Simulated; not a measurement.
**Ti3As and its elements: formation energy from the elements**

Is Ti3As stable against its elements? A script is to give a formation energy from the elements; the system is Ti3As and its elements.

Program: the Python package of the program. Level of theory: DFT r2SCAN, plane waves, PAW. These are calculated values, not measurements.

**Experimental background.**

“Impact of oxygen ordering on titanium lattice parameters”, 2024, arxiv:2402.07147 reports, for a bulk crystal of Ti at 298 K: lattice constant a 2.9536 ± 0.0001 Å; lattice constant c 4.685 ± 0.0001 Å.

From a printed reference work, data compilation, for a bulk crystal of As: lattice constant a 3.76 Å; lattice constant c 10.555 Å.

The runs below are set against these values where they give the same quantity.

**1. Starting point**

Ti3As Pm-3n: It takes space group Pm-3n (No. 223, cubic). Conventional cell: a = 5.022 Å, b = 5.022 Å, c = 5.022 Å, α = 90.00°, β = 90.00°, γ = 90.00°. Ti (site symmetry -4m2) has 2 Ti at 2.51 Å and 4 As at 2.81 Å as nearest neighbours. As (site symmetry m-3) is surrounded by 12 Ti at 2.81 Å.

Ti P6_3/mmc: It takes space group P6_3/mmc (No. 194, hexagonal). The conventional cell has a = 2.950 Å, b = 2.950 Å, c = 4.680 Å, α = 90.00°, β = 90.00°, γ = 120.00°. Ti (site symmetry -6m2) has 12 Ti at 2.89 to 2.95 Å as nearest neighbours.

As R-3m: It takes space group R-3m (No. 166, trigonal). The conventional cell has a = 3.762 Å, b = 3.762 Å, c = 10.542 Å, α = 90.00°, β = 90.00°, γ = 120.00°. Around As (site symmetry 3m) lie 3 As at 2.51 Å.

No structure file is read: the coordinates are typed or built in the script.

**2. The code**

The input, formation.py:

```python
from collections import Counter

import dft as az
import numpy as np

XC = "r2scan"
ECUT = 550
K_SPACING = 0.3
FILLING = "gaussian"
WIDTH_EV = 0.1

PHASES = {
    "Ti3As": (
        [(5.021765, 0.0, 0.0), (0.0, 5.021765, 0.0), (0.0, 0.0, 5.021765)],
        [
            ("Ti", (0.5, 0.25, 0.0)),
            ("Ti", (0.5, 0.75, 0.0)),
            ("Ti", (0.25, 0.0, 0.5)),
            ("Ti", (0.75, 0.0, 0.5)),
            ("Ti", (0.0, 0.5, 0.25)),
            ("Ti", (0.0, 0.5, 0.75)),
            ("As", (0.5, 0.5, 0.5)),
            ("As", (0.0, 0.0, 0.0)),
        ],
    ),
    "Ti": (
        [(2.95, 0.0, 0.0), (-1.475, 2.554775, 0.0), (0.0, 0.0, 4.68)],
        [
            ("Ti", (1 / 3, 2 / 3, 0.25)),
            ("Ti", (2 / 3, 1 / 3, 0.75)),
        ],
    ),
    "As": (
        [(1.880797, 1.085879, 3.514062), (-1.880797, 1.085879, 3.514062), (0.0, -2.171757, 3.514062)],
        [
            ("As", (0.774, 0.774, 0.774)),
            ("As", (0.226, 0.226, 0.226)),
        ],
    ),
}


def build(vectors, sites):
    crystal = az.Crystal(lattice=az.Lattice.of(vectors))
    for symbol, position in sites:
        crystal = crystal.atom(symbol, position)
    return crystal


def run_phase(name, crystal):
    calc = (
        crystal.calculation()
        .functional(XC)
        .basis(ECUT)
        .kpoints(spacing=K_SPACING)
        .occupations(FILLING, width=WIDTH_EV)
        .stress()
    )
    calc = calc.relax(force_tolerance=0.01, max_steps=40, cell=True)
    return calc.run()


def counts(outcome):
    return Counter(site.symbol for site in outcome.lattice.sites)

def formation_energy(outcome, mu):
    n = counts(outcome)
    return (outcome.report["energy_sigma0_ev"] - sum(k * mu[element] for element, k in n.items())) / sum(n.values())


def volume_per_atom(outcome):
    return abs(np.linalg.det(outcome.lattice.cell_ang)) / len(outcome.lattice.sites)

phases = {name: build(*cell) for name, cell in PHASES.items()}

done = {}
for name, crystal in phases.items():
    done[name] = run_phase(name, crystal)
    print(f"{name}: {done[name].report['energy_sigma0_ev']:.4f} eV, {len(done[name].lattice.sites)} atoms")

references = {"Ti": "Ti", "As": "As"}
mu = {element: done[name].report["energy_sigma0_ev"] / len(done[name].lattice.sites) for element, name in references.items()}

target = done["Ti3As"]
heat = formation_energy(target, mu)
n = counts(target)
print("cell content:", dict(n), " volume", round(volume_per_atom(target), 3), "A^3/atom")
print("formation energy", round(heat, 4), "eV/atom,", round(heat * sum(n.values()), 4), "eV per cell")
print("bound against the elements" if heat < 0 else "unbound against the elements")
```

**3. What the engine is handed**

The package turns the script's settings into the engine's input (first run):

```yaml
crystal:
  lattice:
    - [5.021765, 0.0, 0.0]
    - [0.0, 5.021765, 0.0]
    - [0.0, 0.0, 5.021765]
  atoms:
    - { symbol: Ti, position: [0.5, 0.25, 0.0] }
    - { symbol: Ti, position: [0.5, 0.75, 0.0] }
    - { symbol: Ti, position: [0.25, 0.0, 0.5] }
    - { symbol: Ti, position: [0.75, 0.0, 0.5] }
    - { symbol: Ti, position: [0.0, 0.5, 0.25] }
    - { symbol: Ti, position: [0.0, 0.5, 0.75] }
    - { symbol: As, position: [0.5, 0.5, 0.5] }
    - { symbol: As, position: [0.0, 0.0, 0.0] }
basis:
  ecutwfc: 550.0
kpoints:
  mp_grid:
    kspacing: 0.3
hamiltonian:
  xc: r2scan
scf:
  occupations:
    method: gaussian
    width: 0.1
relax:
  f_tol: 0.01
  max_steps: 40
  cell: {}
output:
  stress: true
```

**4. The run**

The run is started by

```
> python formation.py
```

What it wrote:

```text
Ti3As: -24759.8144 eV, 8 atoms
Ti: -5008.7436 eV, 2 atoms
As: -9729.1539 eV, 2 atoms
cell content: {<Element.TI: 'Ti'>: 6, <Element.AS: 'As'>: 2}  volume 15.657 A^3/atom
formation energy -0.5537 eV/atom, -4.4297 eV per cell
bound against the elements
```

Wall time 1.8 min (1 thread of Arm Neoverse V1, shared host); peak memory 0.78 GiB.

**5. What changed from run to run**

The engine's inputs for the other runs:

Run 2, against run 1:

```diff
@@ -3,3 +3,3 @@
-    - [5.021765, 0.0, 0.0]
-    - [0.0, 5.021765, 0.0]
-    - [0.0, 0.0, 5.021765]
+    - [2.95, 0.0, 0.0]
+    - [-1.475, 2.554775, 0.0]
+    - [0.0, 0.0, 4.68]
@@ -7,8 +7,2 @@
-    - { symbol: Ti, position: [0.5, 0.25, 0.0] }
-    - { symbol: Ti, position: [0.5, 0.75, 0.0] }
-    - { symbol: Ti, position: [0.25, 0.0, 0.5] }
-    - { symbol: Ti, position: [0.75, 0.0, 0.5] }
-    - { symbol: Ti, position: [0.0, 0.5, 0.25] }
-    - { symbol: Ti, position: [0.0, 0.5, 0.75] }
-    - { symbol: As, position: [0.5, 0.5, 0.5] }
-    - { symbol: As, position: [0.0, 0.0, 0.0] }
+    - { symbol: Ti, position: [0.3333333333333333, 0.6666666666666666, 0.25] }
+    - { symbol: Ti, position: [0.6666666666666666, 0.3333333333333333, 0.75] }
```

Run 3, against run 1:

```diff
@@ -3,3 +3,3 @@
-    - [5.021765, 0.0, 0.0]
-    - [0.0, 5.021765, 0.0]
-    - [0.0, 0.0, 5.021765]
+    - [1.880797, 1.085879, 3.514062]
+    - [-1.880797, 1.085879, 3.514062]
+    - [0.0, -2.171757, 3.514062]
@@ -7,8 +7,2 @@
-    - { symbol: Ti, position: [0.5, 0.25, 0.0] }
-    - { symbol: Ti, position: [0.5, 0.75, 0.0] }
-    - { symbol: Ti, position: [0.25, 0.0, 0.5] }
-    - { symbol: Ti, position: [0.75, 0.0, 0.5] }
-    - { symbol: Ti, position: [0.0, 0.5, 0.25] }
-    - { symbol: Ti, position: [0.0, 0.5, 0.75] }
-    - { symbol: As, position: [0.5, 0.5, 0.5] }
-    - { symbol: As, position: [0.0, 0.0, 0.0] }
+    - { symbol: As, position: [0.774, 0.774, 0.774] }
+    - { symbol: As, position: [0.226, 0.226, 0.226] }
```

Lines on the test bed's own set-up are left out of the output.

**6. What each run gave**

One row for each of the 3 runs:

| run | system | space group at the end | energy (eV/atom) | from the elements (meV/atom) | final volume (Å³/atom) | pressure (GPa) | SCF cycles in all | CPU time (s) |
| --- | --- | --- | --- | --- | --- | --- | --- | --- |
| 1 | Ti3As (8 atoms) | Pm-3n | -3094.9768 | -553.7 | 15.66 | -0.02 | 23 | 49 |
| 2 | Ti (2 atoms) | P6_3/mmc | -2504.3718 | 0.0 | 17.29 | 0.00 | 35 | 16 |
| 3 | As (2 atoms) | R-3m | -4864.5770 | 0.0 | 22.99 | 0.00 | 42 | 39 |

Energies are extrapolated to zero smearing width, as in the script. Totals carry meaning only in balanced differences at one level of theory.

**7. How the relaxation of run 2 went**

The steps of the relaxation:

| step | energy from step 1 (eV/cell) | largest force component (eV/Å) | pressure (GPa) | volume (Å³) |
| --- | --- | --- | --- | --- |
| 1 | 0.0000 | 0.0000 | -2.22 | 35.27 |
| 2 | 0.0018 | 0.0000 | 3.11 | 33.71 |
| 3 | -0.0058 | 0.0000 | -0.28 | 34.66 |
| 4 | -0.0061 | 0.0000 | 0.07 | 34.56 |
| 5 | -0.0061 | 0.0000 | 0.00 | 34.58 |
| 6 | -0.0058 | 0.0000 | 0.00 | 34.58 |

Step 1 is the start. Step 6 repeats the geometry before it on a plane-wave basis chosen anew for that cell, so its energy need not be comparable with the rows above. Step 2 was tried and not accepted.

|  | before | after | change |
| --- | --- | --- | --- |
| a (Å) | 2.950 | 2.941 | -0.3 % |
| b (Å) | 2.950 | 2.941 | -0.3 % |
| c (Å) | 4.680 | 4.617 | -1.4 % |
| volume (Å³/atom) | 17.64 | 17.29 | -2.0 % |
| shortest distance (Å) | 2.894 | 2.865 | -1.0 % |
| space group (0.01 Å) | P6_3/mmc | P6_3/mmc | same |

Forces and stress were held to the start's 24 operations: a distortion of lower symmetry was not tested.

**8. Path of the relaxation of run 3**

Step by step:

| step | E - E(step 1) (eV/cell) | largest force component (eV/Å) | pressure (GPa) | volume (Å³) |
| --- | --- | --- | --- | --- |
| 1 | 0.0000 | 0.1110 | 1.80 | 43.06 |
| 2 | -0.0060 | 0.0843 | -0.56 | 45.01 |
| 3 | -0.0093 | 0.0164 | -0.23 | 44.77 |
| 4 | -0.0115 | 0.0709 | -0.04 | 44.94 |
| 5 | -0.0132 | 0.0570 | 0.11 | 45.43 |
| 6 | -0.0136 | 0.0047 | 0.02 | 45.83 |
| 7 | -0.0137 | 0.0004 | 0.01 | 45.90 |
| 8 | -0.0137 | 0.0003 | 0.00 | 45.98 |
| 9 | -0.0140 | 0.0003 | 0.00 | 45.98 |

Step 1 is the start. Step 9 repeats the geometry before it on a plane-wave basis chosen anew for that cell, so its energy need not be comparable with the rows above.

Lengths and angles in the start's conventional setting:

|  | before | after | change |
| --- | --- | --- | --- |
| a (Å) | 3.762 | 3.741 | -0.6 % |
| b (Å) | 3.762 | 3.741 | -0.6 % |
| c (Å) | 10.542 | 11.384 | +8.0 % |
| volume (Å³/atom) | 21.53 | 22.99 | +6.8 % |
| shortest distance (Å) | 2.506 | 2.512 | +0.2 % |
| space group (0.01 Å) | R-3m | R-3m | same |

Forces and stress were held to the start's 12 operations: a distortion of lower symmetry was not tested.

**9. Summary of results**

```
                                 quantity          value
                            runs compared              3
energy of Ti3As (run 1) from the elements  -554 meV/atom
```

In words: Ti3As lies 554 meV/atom below its elements, which says nothing yet of competing compounds. A measured lattice constant a of Ti is 2.9536 Å (298 K; “Impact of oxygen ordering on titanium lattice parameters”, 2024, arxiv:2402.07147); the calculated 2.941 Å misses it by -0.4 %. 4 values of this kind are on record (2.9536 to 2.9646 Å); this one was drawn at random, colder ones first, those with a stated uncertainty first. Measured lattice constant c of Ti: 4.685 Å (298 K; “Impact of oxygen ordering on titanium lattice parameters”, 2024, arxiv:2402.07147). This calculation gives 4.617 Å (-1.5 %). 4 values of this kind are on record (4.685 to 4.7036 Å); this one was drawn at random, colder ones first, those with a stated uncertainty first. That is the cell relaxed with r2SCAN, without thermal expansion or zero-point motion. In run 2, over 3 moves the cell shrank by 2.0 % in volume, and the space group stayed P6_3/mmc. A measured lattice constant a of As is 3.76 Å (a printed reference work, data compilation); the calculated 3.741 Å misses it by -0.5 %. Against the measured lattice constant c of As, 10.555 Å (a printed reference work, data compilation), the calculated 11.384 Å is off by +7.9 %. So large a difference can come from the functional (as between layers that it hardly binds), but also from another choice of axes, another phase or a misread value. That is the cell relaxed with r2SCAN, without thermal expansion or zero-point motion. This level has no dispersion term, which layered crystals need along their stacking axis. In run 3, over 7 moves the cell grew by 6.8 % in volume, and the space group stayed R-3m. Caveats:
- The compound is the structure given, not necessarily its lowest; energies are at zero temperature, with no correction for gases. A semilocal functional's error on such energies is often 0.05 to 0.1 eV an atom, and 0.1 to 0.3 eV against gases such as O2 or F2.
